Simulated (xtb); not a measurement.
**CH2O2 (formic acid): GFN0-xTB**

Aim: the vertical singlet–triplet gap of CH2O2 (formic acid) at GFN0-xTB, from 2 runs. 

The calculation is run with xtb 6.7.1 later snapshot.

11 further runs of the same task are left out: 11 set aside as unsound or not needed.

**Experimental background.**

The thermochemical, structural and electrical data below are compiled values for the gas; the vibrational bands come from ices.

The formation enthalpy from the elements at 298 K is −378.6 kJ/mol [1], and another reference work gives a standard gas-phase value of −378.7 kJ/mol [3]. At 0 K the values are −371.6 kJ/mol [1] and −371.4 kJ/mol [2]. The 0 K pair is the simpler target, but a static atomisation energy must first be lowered by the molecule's zero-point energy, roughly 90 kJ/mol. A compiled atomisation enthalpy of 481.4 kcal/mol [11] rests on an old heat of formation and lies about 4 kcal/mol below the modern 298 K value, so it should not serve as a benchmark.

The proton affinity is 742.0 kJ/mol [7]; the carbonyl oxygen is the favoured site of protonation. The first ionisation energy is 11.33 eV [4], which matches the known adiabatic threshold; a vertical calculation should come out higher.

The dipole moment is 1.41 D [10]. This is the size known for the more stable conformer, whose hydroxyl hydrogen points towards the carbonyl oxygen. The other conformer has a dipole more than twice as large, so the conformer must be checked before comparing.

Rotational spectroscopy gives A = 77512.23 MHz, B = 12055.1 MHz and C = 10416.15 MHz in the A-reduction [6]. A separate ground-state value, A₀ = 2.58548 cm⁻¹ [5], agrees with the first of these to within about 2 MHz.

An older structure, derived from the spectra of several isotopic species, has bond lengths of 1.202 Å for C=O, 1.343 Å for C–O, 1.097 Å for C–H and 0.972 Å for O–H [5]. The angles are 124.9° for O–C=O, 124.1° for H–C=O and 106.3° for C–O–H [5]. Disagreements of a few thousandths of an ångström with a computed equilibrium geometry carry little weight.

The vibrational bands are a guide to assignment rather than a test of free-molecule frequencies. In CO or CO₂ ice containing about 10% HCOOH, infrared transmission shows a C–O stretch at 1154 cm⁻¹, assigned to the monomer and strongest in CO₂ [8]. In a 1:1 ice with water at 15 K, the C–O stretch is placed at 1211 cm⁻¹ [9]. The first is the closer to the free molecule, where this mode lies near 1100 cm⁻¹; hydrogen bonding to water probably accounts for much of the difference.

The same water ice gives the C=O stretch at 1685 cm⁻¹, the C–H stretch at 2932 cm⁻¹ and a C–H bend at 1067 cm⁻¹ [9]. The C=O band overlaps the water bend and lies well below its usual gas-phase position, by roughly 90 cm⁻¹. A further band at 1380 cm⁻¹ is labelled an OH/CH stretch [9], though at that wavenumber it can only be a bending mode.

Sources

[1] a printed reference work, on atmospheric reaction rates and gas-phase formation enthalpies
[2] a printed reference work, on standard thermodynamic properties of substances
[3] a printed reference work, on standard thermodynamic properties of chemical substances
[4] a printed reference work, on gas-phase proton affinities and ionisation energies
[5] a printed reference work, on rotational constants and structures of polyatomic molecules
[6] a printed reference work, on rotational and centrifugal distortion constants of asymmetric rotors
[7] a printed reference work, on gas-phase proton affinities of small molecules
[8] "Infrared spectroscopy of HCOOH in interstellar ice analogues" (2007, arXiv:0705.0002)
[9] "Processing of formic acid-containing ice by heavy and energetic cosmic ray analogues" (2014, arXiv:1411.1991)
[10] a printed reference work, on gas-phase electric dipole moments of small molecules
[11] a printed reference work, on atomization energies and formation heats of organic molecules

The runs below aren't set against these values.

## 1. The structure to begin with

The species is CH2O2 (5 atoms), meant as a singlet with charge 0. SMILES: `O=CO`. The coordinates come from a GFN2-xTB relaxation. This is one conformer, not always the lowest.

Bond lengths: O1–C2 1.193 Å, C2–O3 1.322 Å, C2–H4 1.101 Å, O3–H5 0.973 Å. Angles: O1–C2–O3 125.6°, O1–C2–H4 124.8°, O3–C2–H4 109.6°, C2–O3–H5 110.9°.

## 2. Energy and forces at GFN0-xTB

mol.xyz reads:

```xyz
5

O     -0.39792000    -0.44168000     1.20683000
C     -0.23280000    -0.34905000     0.02917000
O      0.44961000     0.60489000    -0.58040000
H     -0.62989000    -1.05309000    -0.71827000
H      0.81100000     1.23893000     0.06267000
```

On the command line:

```sh
$ xtb mol.xyz --grad --gfn0 -c 0 > out.txt 2> xtb.err
```

The program printed:

```text
* xtb version 6.7.1
[...]
[WARNING] Please study the warnings concerning your input carefully
-1- prog_main_parseArguments: The use of '--gfn0' is discouraged, please use '--gfn 0' next time
########################################################################
[...]
          :  # basis functions                  16          :
[...]
          :  # electrons                        18          :
[...]
 Zeroth order Hamiltonian       ...        0 min,  0.000 sec ( 18.329%)
[...]
         ::                     SUMMARY                     ::
         :::::::::::::::::::::::::::::::::::::::::::::::::::::
         :: total energy              -9.765793257061 Eh    ::
         :: gradient norm              0.035501008605 Eh/a0 ::
         :: HOMO-LUMO gap              4.760530634587 eV    ::
         ::.................................................::
         :: H0 energy                 -9.765399472435 Eh    ::
         :: repulsion energy           0.083387929288 Eh    ::
         :: electrostat energy        -0.059127934229 Eh    ::
         :: -> Gsolv                   0.000000000000 Eh    ::
         ::    -> Gsasa                0.000000000000 Eh    ::
         ::    -> Gshift               0.000000000000 Eh    ::
         :: dispersion energy         -0.000554338264 Eh    ::
         :: short-range corr.         -0.024099441421 Eh    ::
         :: add. restraining           0.000000000000 Eh    ::
         :: total charge              -0.000000000000 e     ::
         :::::::::::::::::::::::::::::::::::::::::::::::::::::
[...]
         9        2.0000           -0.4129168             -11.2360 (HOMO)
        10                         -0.2379705              -6.4755 (LUMO)
[...]
     #   Z          covCN         q      C6AA      α(0)
     1   8          0.856    -0.482    23.305     6.478
     2   6          2.633     0.581    18.664     7.044
     3   8          1.659    -0.549    23.787     6.597
     4   1          0.923     0.078     1.996     2.210
     5   1          0.804     0.371     0.541     1.155
[...]
     #   Z sym  total        # sym  WBO       # sym  WBO       # sym  WBO
 ---------------------------------------------------------------------------
     1   8      1.986 --     2      1.704     3      0.217
     2   6      3.899 --     1      1.704     3      1.261     4      0.936
     3   8      2.467 --     2      1.261     5      0.974     1      0.217
     4   1      1.004 --     2      0.936
     5   1      1.011 --     3      0.974
 ---------------------------------------------------------------------------
[...]
          | TOTAL ENERGY               -9.765793257061 Eh   |
          | GRADIENT NORM               0.035501008605 Eh/α |
          | HOMO-LUMO GAP               4.760530634587 eV   |
           -------------------------------------------------
[...]
```

Standard error:

```text
normal termination of xtb
```

Run time: 0.017 s. Hardware: 1 thread of Arm Neoverse V2, shared host.

## 3. The triplet

.CHRG reads:

```
0
```

.UHF reads:

```
2
```

coord reads:

```
$coord angs
    -0.3979200    -0.4416800     1.2068300  O
    -0.2328000    -0.3490500     0.0291700  C
     0.4496100     0.6048900    -0.5804000  O
    -0.6298900    -1.0530900    -0.7182700  H
     0.8110000     1.2389300     0.0626700  H
$end
```

On the command line:

```sh
$ xtb coord --grad --gfn0 > coord.out 2> xtb.err
```

The program printed, cut to the lines that bear on the results:

```text
* xtb version 6.7.1
[...]
          :  # basis functions                  16          :
[...]
          :  # electrons                        18          :
[...]
 Zeroth order Hamiltonian       ...        0 min,  0.000 sec ( 20.212%)
[...]
         ::                     SUMMARY                     ::
         :::::::::::::::::::::::::::::::::::::::::::::::::::::
         :: total energy              -9.590847731898 Eh    ::
         :: gradient norm              0.200542046928 Eh/a0 ::
         :: HOMO-LUMO gap              2.139782324599 eV    ::
         ::.................................................::
         :: H0 energy                 -9.590453947272 Eh    ::
         :: repulsion energy           0.083387929288 Eh    ::
         :: electrostat energy        -0.059127934229 Eh    ::
         :: -> Gsolv                   0.000000000000 Eh    ::
         ::    -> Gsasa                0.000000000000 Eh    ::
         ::    -> Gshift               0.000000000000 Eh    ::
         :: dispersion energy         -0.000554338264 Eh    ::
         :: short-range corr.         -0.024099441421 Eh    ::
         :: add. restraining           0.000000000000 Eh    ::
         :: total charge              -0.000000000000 e     ::
         :::::::::::::::::::::::::::::::::::::::::::::::::::::
[...]
        10        1.0000           -0.2379705              -6.4755 (HOMO)
        11                         -0.1593350              -4.3357 (LUMO)
[...]
     #   Z sym  total        # sym  WBO       # sym  WBO       # sym  WBO
 ---------------------------------------------------------------------------
     1   8      1.795 --     2      1.469     3      0.242
     2   6      3.416 --     1      1.469     3      1.058     4      0.891
     3   8      2.301 --     2      1.058     5      0.975     1      0.242
     4   1      1.001 --     2      0.891
     5   1      0.997 --     3      0.975
 ---------------------------------------------------------------------------
[...]
          | TOTAL ENERGY               -9.590847731898 Eh   |
          | GRADIENT NORM               0.200542046928 Eh/α |
          | HOMO-LUMO GAP               2.139782324599 eV   |
           -------------------------------------------------
[...]
```

Standard error:

```text
normal termination of xtb
```

Run time: 0.017 s. Hardware: 1 thread of Arm Neoverse V2, shared host.

## 4. Results

Level: GFN0-xTB.

```
                                        quantity         value
                           singlet: total energy   -9.76579 Eh
                          singlet: dipole moment        2.91 D
                            singlet: HOMO energy     -11.24 eV
                            singlet: LUMO energy      -6.48 eV
                          singlet: HOMO–LUMO gap       4.76 eV
                      singlet: dispersion energy  -1.46 kJ/mol
               singlet: largest force on an atom    1.403 eV/Å
         singlet: mean polarisability (D4 model)    23.5 bohr³
                           triplet: total energy   -9.59085 Eh
                          triplet: dipole moment        1.34 D
            triplet: HOMO energy (partly filled)      -6.48 eV
                            triplet: LUMO energy      -4.34 eV
                      triplet: dispersion energy  -1.46 kJ/mol
               triplet: largest force on an atom    7.155 eV/Å
         triplet: mean polarisability (D4 model)    23.5 bohr³
vertical energy of the triplet above the singlet      4.761 eV
```

**Reading.** The method runs without spin polarisation, so open shells lack the exchange term that lowers high spin: such gaps come out too high and can have the wrong sign. The largest force (singlet) is 1.40 eV/Å: the shape isn't a stationary point for this species at this level. At this shape the triplet lies 4.76 eV (110 kcal/mol) above the singlet.
